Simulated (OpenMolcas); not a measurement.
**BF3 (SMILES FB(F)F): FNO-MP2/cc-pVTZ (RICD fitting, virtual fraction 0.6)**

We compute a single-point energy of BF3. 

The results are computed with OpenMolcas 26.06.

3 further runs of the same task are left out: 3 set aside as unsound or not needed.

### 1 The molecule

The species is BF3 (4 atoms), meant as a singlet with charge 0. As SMILES, `FB(F)F`. The coordinates come from a PBE0-D4/def2-TZVP relaxation.

Bond lengths: F1–B2 1.311 Å, B2–F3 1.311 Å, B2–F4 1.311 Å. Angles: F1–B2–F3 120.0°, F1–B2–F4 120.0°, F3–B2–F4 120.0°.

### 2 The energy at FNO-MP2/cc-pVTZ (RICD fitting, virtual fraction 0.6)

Input file coord.xyz:

```xyz
4

F      0.543870     0.210740     1.174280
B      0.000020     0.000000     0.000010
F     -0.265170    -1.223510    -0.389620
F     -0.278730     1.012770    -0.784660
```

Input file job.input:

```
&GATEWAY
  BasLib
  $CurrDir
  Coord
  coord.xyz
  Basis
  cc-pVTZ
  Group
  NoSym
  RICD

&SEWARD

&SCF
  PrOrbitals
  0

&MBPT2
  FNOMP2
  0.6
  DoMP2
  Frozen
  4
```

The basis set cc-pVTZ is read from a file made from the Basis Set Exchange's data (not shown).

Command:

```sh
$ export MOLCAS_MEM=1860
$ pymolcas job.input > job.log
```

Q: Predict the results. Wanted: total energy; dipole moment; HOMO energy; LUMO energy; HOMO–LUMO gap; correlation energy.

**Answer.** As computed:

At FNO-MP2/cc-pVTZ (RICD fitting, virtual fraction 0.6), 4 core orbitals frozen:

```
                                   quantity          value
                               total energy  -324.10474 Eh
         dipole moment (mean-field density)         0.00 D
        HOMO energy (Hartree–Fock orbitals)      -18.01 eV
        LUMO energy (Hartree–Fock orbitals)        4.33 eV
      HOMO–LUMO gap (Hartree–Fock orbitals)       22.35 eV
correlation energy (4 core orbitals frozen)     -778.9 mEh
```

In words: Mulliken charges of the mean-field density run from -0.24 on F1 to +0.72 on B2.

**Sources of the measured values.**

Boron trifluoride is a planar molecule of $D_{3h}$ symmetry. A compiled B–F distance, obtained from electron diffraction and infrared data, is $1.313$ Å [8].

Compiled vibrational fundamentals for the isotopologue $^{10}$BF$_3$ are $888\ \mathrm{cm^{-1}}$ for $\nu_1$ ($A_1'$), $718\ \mathrm{cm^{-1}}$ for $\nu_2$ ($A_2''$), $1505\ \mathrm{cm^{-1}}$ for $\nu_3$ ($E'$) and $482\ \mathrm{cm^{-1}}$ for $\nu_4$ ($E'$) [6]. In absolute terms the boron mass matters most for $\nu_3$, which lies some $50\ \mathrm{cm^{-1}}$ lower in the more abundant $^{11}$BF$_3$, whereas $\nu_1$ leaves the boron atom at rest and is almost unaffected. Compared with a static calculation, vibrational averaging lengthens the bond by a few thousandths of an ångström, and anharmonicity places the fundamentals about 1–2 % below the harmonic wavenumbers.

The compiled enthalpy of formation of the gas from the elements is $-271.082\ \mathrm{kcal\,mol^{-1}}$ at 0 K [1] and $-1135.95 \pm 0.8\ \mathrm{kJ\,mol^{-1}}$ at 298.15 K [2]. The standard molar entropy of the gas at 298.15 K is given as $254.12\ \mathrm{J\,mol^{-1}\,K^{-1}}$ [5].

Compiled ionisation energies from ultraviolet photoelectron spectroscopy cover four bands. The first, assigned to $1a_2'$, has an adiabatic energy of $15.57 \pm 0.02$ eV and a vertical energy of $15.95 \pm 0.02$ eV [4]. In the same order, the values are $16.30 \pm 0.01$ and $16.67 \pm 0.01$ eV for $1e''$, $16.92 \pm 0.01$ and $17.14 \pm 0.01$ eV for $3e'$, and $18.98 \pm 0.01$ and $19.13 \pm 0.02$ eV for $1a_2''$ [4]. The assignment of the first three bands is disputed: another study gives them to $3e'$, $1a_2'$ and $1e''$, in that order [4]. The gap between adiabatic and vertical energies narrows from $0.38$ eV in the first band to $0.15$ eV in the last.

Vacuum-ultraviolet absorption was measured with synchrotron radiation on gas enriched in $^{10}$B, at pressures up to 101 kPa; the uncertainty of $\pm 0.25$ nm on each peak reflects the spectrometer resolution [3]. The absorption in this range is very weak. Peaks occur at $137.88$, $139.41$ and $140.76$ nm in one band, and at $154.56$, $157.37$ and $159.95$ nm in a second [3]. A third band has peaks at $193.97$, $195.59$, $197.04$, $198.62$, $200.16$, $201.70$ and $203.37$ nm, tentatively read as a vibrational series of a transition that changes the molecular symmetry [3]. Neighbouring peaks in this band are about $0.05$ eV apart; if the reading is right, they mark vibronic levels, and no single one gives the vertical excitation energy. At shorter wavelengths, earlier work quoted in the same paper found its longest-wavelength distinctive feature at 95 nm, with a peak cross section of 45 Mb [3].

The compiled average dipole polarizability of the ground state is $3.31 \times 10^{-24}\ \mathrm{cm^3}$ [7]. This is well above the usual electronic polarizability, about $2.4 \times 10^{-24}\ \mathrm{cm^3}$, and is unsuited to comparison with a purely electronic result.

Compiled nuclear magnetic resonance data give a $^{19}$F shift of $-131$ ppm relative to CFCl$_3$, a $^{11}$B shift of $10$ ppm relative to Et$_2$O·BF$_3$, and a one-bond $^{11}$B–$^{19}$F coupling of $15$ Hz [9].

Sources

[1] a printed reference work, on thermochemical data of barium, beryllium, bismuth, boron compounds
[2] a printed reference work, on standard thermochemical values of elements and compounds
[3] "High-resolution, vacuum-ultraviolet absorption spectrum of boron trifluoride" (2014, arXiv:1410.4737)
[4] a printed reference work, on ultraviolet photoelectron ionization energies of small molecules
[5] a printed reference work, on thermodynamic functions of common elements and compounds
[6] a printed reference work, on vibrational frequencies of planar XY3 molecules and ions
[7] a printed reference work, on average electric dipole polarizabilities of molecules
[8] a printed reference work, on gas-phase structures of small inorganic molecules
[9] a printed reference work, on NMR chemical shifts and coupling constants of heteronuclei

Cost: the OpenMolcas run behind this (4 atoms in its input) needed 5.1 s (wall time) on one thread of Arm Neoverse V2. The host was shared with other jobs, which can slow a run.
